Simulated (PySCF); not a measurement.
# CH₂O₂: fields and orbitals

Aim: take CH₂O₂ and treat its π system by CASSCF and NEVPT2, analyse its density (charges, bond critical points, surface potential) and pull one bond apart with RHF, UHF and CASSCF.

Computed with PySCF 2.14.0. Level: levels as typed in each script, gas phase, geometry from GFN2-xTB.

### Step 1. The system as given

SMILES `O=CO`, 5 atoms, charge 0, spin multiplicity 1.

Bond lengths: O1–C2 1.193 Å, C2–O3 1.322 Å, C2–H4 1.101 Å, O3–H5 0.973 Å. Angles: O1–C2–O3 125.6°, O1–C2–H4 124.9°, O3–C2–H4 109.5°, C2–O3–H5 110.9°.

As a file:

```xyz
5
charge 0, multiplicity 1
O     1.1284    0.2627    0.0000
C     0.1311   -0.3916    0.0000
O    -1.1021    0.0853    0.0000
H     0.1002   -1.4918    0.0000
H    -1.0975    1.0580    0.0000
```

### Step 2. The π active space (def2-svp)

The input, input.py:

```python
import numpy as np
from pyscf import gto, scf, dft, mcscf, mrpt
from pyscf.mcscf import avas

def solve(mol, dm0=None, hcore=None):
    mf = scf.ROHF(mol) if mol.spin else scf.RHF(mol)
    mf = mf.density_fit(auxbasis='def2-universal-jkfit')
    mf.conv_tol, mf.max_cycle = 1e-8, 80
    if hcore is not None:
        mf.get_hcore = lambda *args: hcore
    mf.kernel(dm0)
    if not mf.converged:
        mf = mf.newton().run(mf.mo_coeff, mf.mo_occ, max_cycle=30)
    assert mf.converged, 'SCF not converged'
    return mf

mol = gto.M(atom='''
O      1.12837     0.26266     0.00000
C      0.13115    -0.39164     0.00000
O     -1.10206     0.08531     0.00000
H      0.10023    -1.49182     0.00000
H     -1.09753     1.05798     0.00000
''', basis='def2-svp', charge=0, spin=0, verbose=4)
mf = solve(mol)
ncas, nel, orbs = avas.avas(mf, ['C 2pz', 'O 2pz'], threshold=0.5, openshell_option=3)
print('active space', nel, ncas)
assert 2 <= ncas <= 10, 'active space too large or empty'
mc = mcscf.CASSCF(mf, ncas, nel)
mc.natorb, mc.max_cycle_macro = True, 60
mc.fix_spin_(ss=mol.spin / 2 * (mol.spin / 2 + 1))
mc.kernel(orbs)
occ = mc.mo_occ[mc.ncore:mc.ncore + ncas]
print('natural occupations', occ.round(4))
e2 = mrpt.NEVPT(mc).kernel()
out = dict(c=mc.mo_coeff[:, mc.ncore:mc.ncore + ncas], occ=occ, e=mc.e_tot, e2=e2, ehf=mf.e_tot, ok=mc.converged, nel=nel, w0=abs(mc.ci).max() ** 2, dm=mc.make_rdm1())
# the other spin state at the same geometry
other = mol.copy().set(spin=2).build()
mo = scf.ROHF(other).density_fit(auxbasis='def2-universal-jkfit').run()
na = (nel + other.spin) // 2
m2 = mcscf.CASSCF(mo, ncas, (na, nel - na))
m2.natorb = True
m2.fix_spin_(ss=other.spin / 2 * (other.spin / 2 + 1))
m2.kernel(mc.mo_coeff)
e2o = mrpt.NEVPT(m2).kernel()
print('other state above this one / eV: CASSCF', (m2.e_tot - mc.e_tot) * 27.211386, 'NEVPT2', (m2.e_tot + e2o - mc.e_tot - e2) * 27.211386)
np.savez('result.npz', eo=m2.e_tot, e2o=e2o, oko=m2.converged, occo=m2.mo_occ[mc.ncore:mc.ncore + ncas], co=m2.mo_coeff[:, mc.ncore:mc.ncore + ncas], **out)
```

Started as:

```sh
OMP_NUM_THREADS=1 python input.py
```

### Step 4. Density, bond paths and surface potential (BLYP/def2-svpd)

The input, input.py:

```python
import numpy as np
from pyscf import gto, scf, dft
from pyscf.scf import atom_ks, atom_hf
from scipy.linalg import block_diag

def solve(mol, dm0=None, hcore=None):
    mf = (dft.UKS if mol.spin else dft.RKS)(mol, xc='blyp')
    mf.grids.level = 3
    mf = mf.density_fit(auxbasis='def2-universal-jkfit')
    mf.conv_tol, mf.max_cycle = 1e-8, 80
    if hcore is not None:
        mf.get_hcore = lambda *args: hcore
    mf.kernel(dm0)
    if not mf.converged:
        mf = mf.newton().run(mf.mo_coeff, mf.mo_occ, max_cycle=30)
    assert mf.converged, 'SCF not converged'
    return mf

mol = gto.M(atom='''
O      1.12837     0.26266     0.00000
C      0.13115    -0.39164     0.00000
O     -1.10206     0.08531     0.00000
H      0.10023    -1.49182     0.00000
H     -1.09753     1.05798     0.00000
''', basis='def2-svpd', charge=0, spin=0, verbose=4)
mf = solve(mol)
mf.analyze()
# spherically averaged free atoms, for the promolecule
atm = atom_ks.get_atm_nrks(mol, xc='blyp')
pro = block_diag(*[(atm[a[0]][2] * atm[a[0]][3]) @ atm[a[0]][2].T for a in mol._atom])
np.savez('result.npz', e=mf.e_tot, c=mf.mo_coeff, occ=mf.mo_occ, eps=mf.mo_energy, pro=pro, dip=mf.dip_moment(verbose=0), s2=mf.spin_square()[0])
```

### Step 6. Stretching a bond (def2-svp)

The input, input.py:

```python
import numpy as np
from pyscf import gto, scf, mcscf

mol = gto.M(atom='''
O      1.12837     0.26266     0.00000
C      0.13115    -0.39164     0.00000
O     -1.10206     0.08531     0.00000
H      0.10023    -1.49182     0.00000
H     -1.09753     1.05798     0.00000
''', basis='def2-svp', charge=0, spin=0, verbose=4)
# stretch the bond between atoms 3 and 5, from long to short, fragments rigid
a, b, move = 2, 4, [4]
xyz = mol.atom_coords(unit='Angstrom')
u = xyz[b] - xyz[a]
r0 = np.linalg.norm(u)
rows, last, dm_u = [], None, None
for r in [2.72, 2.13, 1.75, 1.5, 1.31, 1.16, 1.07, 0.97, 0.89]:
    new = xyz.copy()
    new[move] += u / r0 * (r - r0)
    m = mol.set_geom_(new, unit='Angstrom', inplace=False)
    rhf = scf.RHF(m).density_fit(auxbasis='def2-universal-jkfit').run()
    uhf = scf.UHF(m).density_fit(auxbasis='def2-universal-jkfit').newton()
    if dm_u is None:
        c = rhf.mo_coeff
        h = m.nelectron // 2 - 1
        ca, cb = c.copy(), c.copy()
        ca[:, h], cb[:, h] = (c[:, h] + c[:, h + 1]) / 2**.5, (c[:, h] - c[:, h + 1]) / 2**.5
        dm_u = np.array([x[:, :h + 1] @ x[:, :h + 1].T for x in (ca, cb)])
    uhf.kernel(dm0=dm_u)
    for _ in range(3):
        c, _, stable, _ = uhf.stability(return_status=True)
        if stable:
            break
        uhf.kernel(c, uhf.mo_occ)
    dm_u = uhf.make_rdm1()
    mc = mcscf.CASSCF(rhf, 2, 2)
    mc.natorb = True
    mc.fix_spin_(ss=0)
    guess = mcscf.addons.make_natural_orbitals(uhf)[1] if last is None else mcscf.project_init_guess(mc, last.mo_coeff, last.mol)
    mc.kernel(guess)
    last = mc
    act = slice(mc.ncore, mc.ncore + mc.ncas)
    print('r %.3f  RHF %.6f  UHF %.6f  <S^2> %.3f  CASSCF %.6f  occupations' % (r, rhf.e_tot, uhf.e_tot, uhf.spin_square()[0], mc.e_tot), mc.mo_occ[act].round(4))
    rows.append((new, rhf.e_tot, uhf.e_tot, uhf.spin_square()[0], mc.e_tot, mc.mo_occ[act], mc.mo_coeff[:, act], dm_u[0] - dm_u[1], rhf.converged and uhf.converged and mc.converged))
    np.savez('result.npz', **{k: [row[i] for row in rows] for i, k in enumerate('xyz rhf uhf s2 cas occ c spin ok'.split())})
```

(Steps that only read results are left out.)

Q: Predict the outcome of this session. Wanted: triplet less singlet, CASSCF and NEVPT2; weight of the leading determinant; dipole moment; HOMO, LUMO.

**Answer**, as computed:

```
                                               quantity               value
     triplet less singlet, CASSCF and NEVPT2 (def2-svp)  +6.46 and +7.08 eV
                      weight of the leading determinant                0.97
                         dipole moment (BLYP/def2-svpd)              1.68 D
                            HOMO, LUMO (BLYP/def2-svpd)     -6.89, -1.36 eV
cost of the stretch to 2.7 Å, CASSCF and RHF (def2-svp)      4.5 and 8.6 eV
```

At BLYP/def2-svpd: The highest Hirshfeld charge is on C2 (+0.18 e), the lowest on O1 (−0.26 e). Measured dipole moment of CH2O2: 1.41 D (NIST CCCBDB Release 22 (SRD 101), experimental dipoles). This calculation gives 1.68 D (+0.27 D). The geometry is from GFN2-xTB, and vibration is left out. RHF rises too steeply at long distance, since it keeps both electrons in one orbital and so mixes in ionic fragments. All values hold at the given geometry, in the gas phase.

**Sources of the measured values.**

The thermochemical, structural and electrical data below are compiled values for the gas; the vibrational bands come from ices.

The formation enthalpy from the elements at 298 K is −378.6 kJ/mol [1], and another reference work gives a standard gas-phase value of −378.7 kJ/mol [3]. At 0 K the values are −371.6 kJ/mol [1] and −371.4 kJ/mol [2]. The 0 K pair is the simpler target, but a static atomisation energy must first be lowered by the molecule's zero-point energy, roughly 90 kJ/mol. A compiled atomisation enthalpy of 481.4 kcal/mol [11] rests on an old heat of formation and lies about 4 kcal/mol below the modern 298 K value, so it should not serve as a benchmark.

The proton affinity is 742.0 kJ/mol [7]; the carbonyl oxygen is the favoured site of protonation. The first ionisation energy is 11.33 eV [4], which matches the known adiabatic threshold; a vertical calculation should come out higher.

The dipole moment is 1.41 D [10]. This is the size known for the more stable conformer, whose hydroxyl hydrogen points towards the carbonyl oxygen. The other conformer has a dipole more than twice as large, so the conformer must be checked before comparing.

Rotational spectroscopy gives A = 77512.23 MHz, B = 12055.1 MHz and C = 10416.15 MHz in the A-reduction [6]. A separate ground-state value, A₀ = 2.58548 cm⁻¹ [5], agrees with the first of these to within about 2 MHz.

An older structure, derived from the spectra of several isotopic species, has bond lengths of 1.202 Å for C=O, 1.343 Å for C–O, 1.097 Å for C–H and 0.972 Å for O–H [5]. The angles are 124.9° for O–C=O, 124.1° for H–C=O and 106.3° for C–O–H [5]. Disagreements of a few thousandths of an ångström with a computed equilibrium geometry carry little weight.

The vibrational bands are a guide to assignment rather than a test of free-molecule frequencies. In CO or CO₂ ice containing about 10% HCOOH, infrared transmission shows a C–O stretch at 1154 cm⁻¹, assigned to the monomer and strongest in CO₂ [8]. In a 1:1 ice with water at 15 K, the C–O stretch is placed at 1211 cm⁻¹ [9]. The first is the closer to the free molecule, where this mode lies near 1100 cm⁻¹; hydrogen bonding to water probably accounts for much of the difference.

The same water ice gives the C=O stretch at 1685 cm⁻¹, the C–H stretch at 2932 cm⁻¹ and a C–H bend at 1067 cm⁻¹ [9]. The C=O band overlaps the water bend and lies well below its usual gas-phase position, by roughly 90 cm⁻¹. A further band at 1380 cm⁻¹ is labelled an OH/CH stretch [9], though at that wavenumber it can only be a bending mode.

Sources

[1] a printed reference work, on atmospheric reaction rates and gas-phase formation enthalpies
[2] a printed reference work, on standard thermodynamic properties of substances
[3] a printed reference work, on standard thermodynamic properties of chemical substances
[4] a printed reference work, on gas-phase proton affinities and ionisation energies
[5] a printed reference work, on rotational constants and structures of polyatomic molecules
[6] a printed reference work, on rotational and centrifugal distortion constants of asymmetric rotors
[7] a printed reference work, on gas-phase proton affinities of small molecules
[8] "Infrared spectroscopy of HCOOH in interstellar ice analogues" (2007, arXiv:0705.0002)
[9] "Processing of formic acid-containing ice by heavy and energetic cosmic ray analogues" (2014, arXiv:1411.1991)
[10] a printed reference work, on gas-phase electric dipole moments of small molecules
[11] a printed reference work, on atomization energies and formation heats of organic molecules

From NIST CCCBDB Release 22 (SRD 101), experimental dipoles, for the gas of CH2O2: dipole moment 1.41 D.

Time and hardware: 3 timed runs behind this (inputs of 5 atoms) needed 4 to 33 s of wall time each, on one thread of Arm Neoverse V2. The hosts were shared with other jobs.
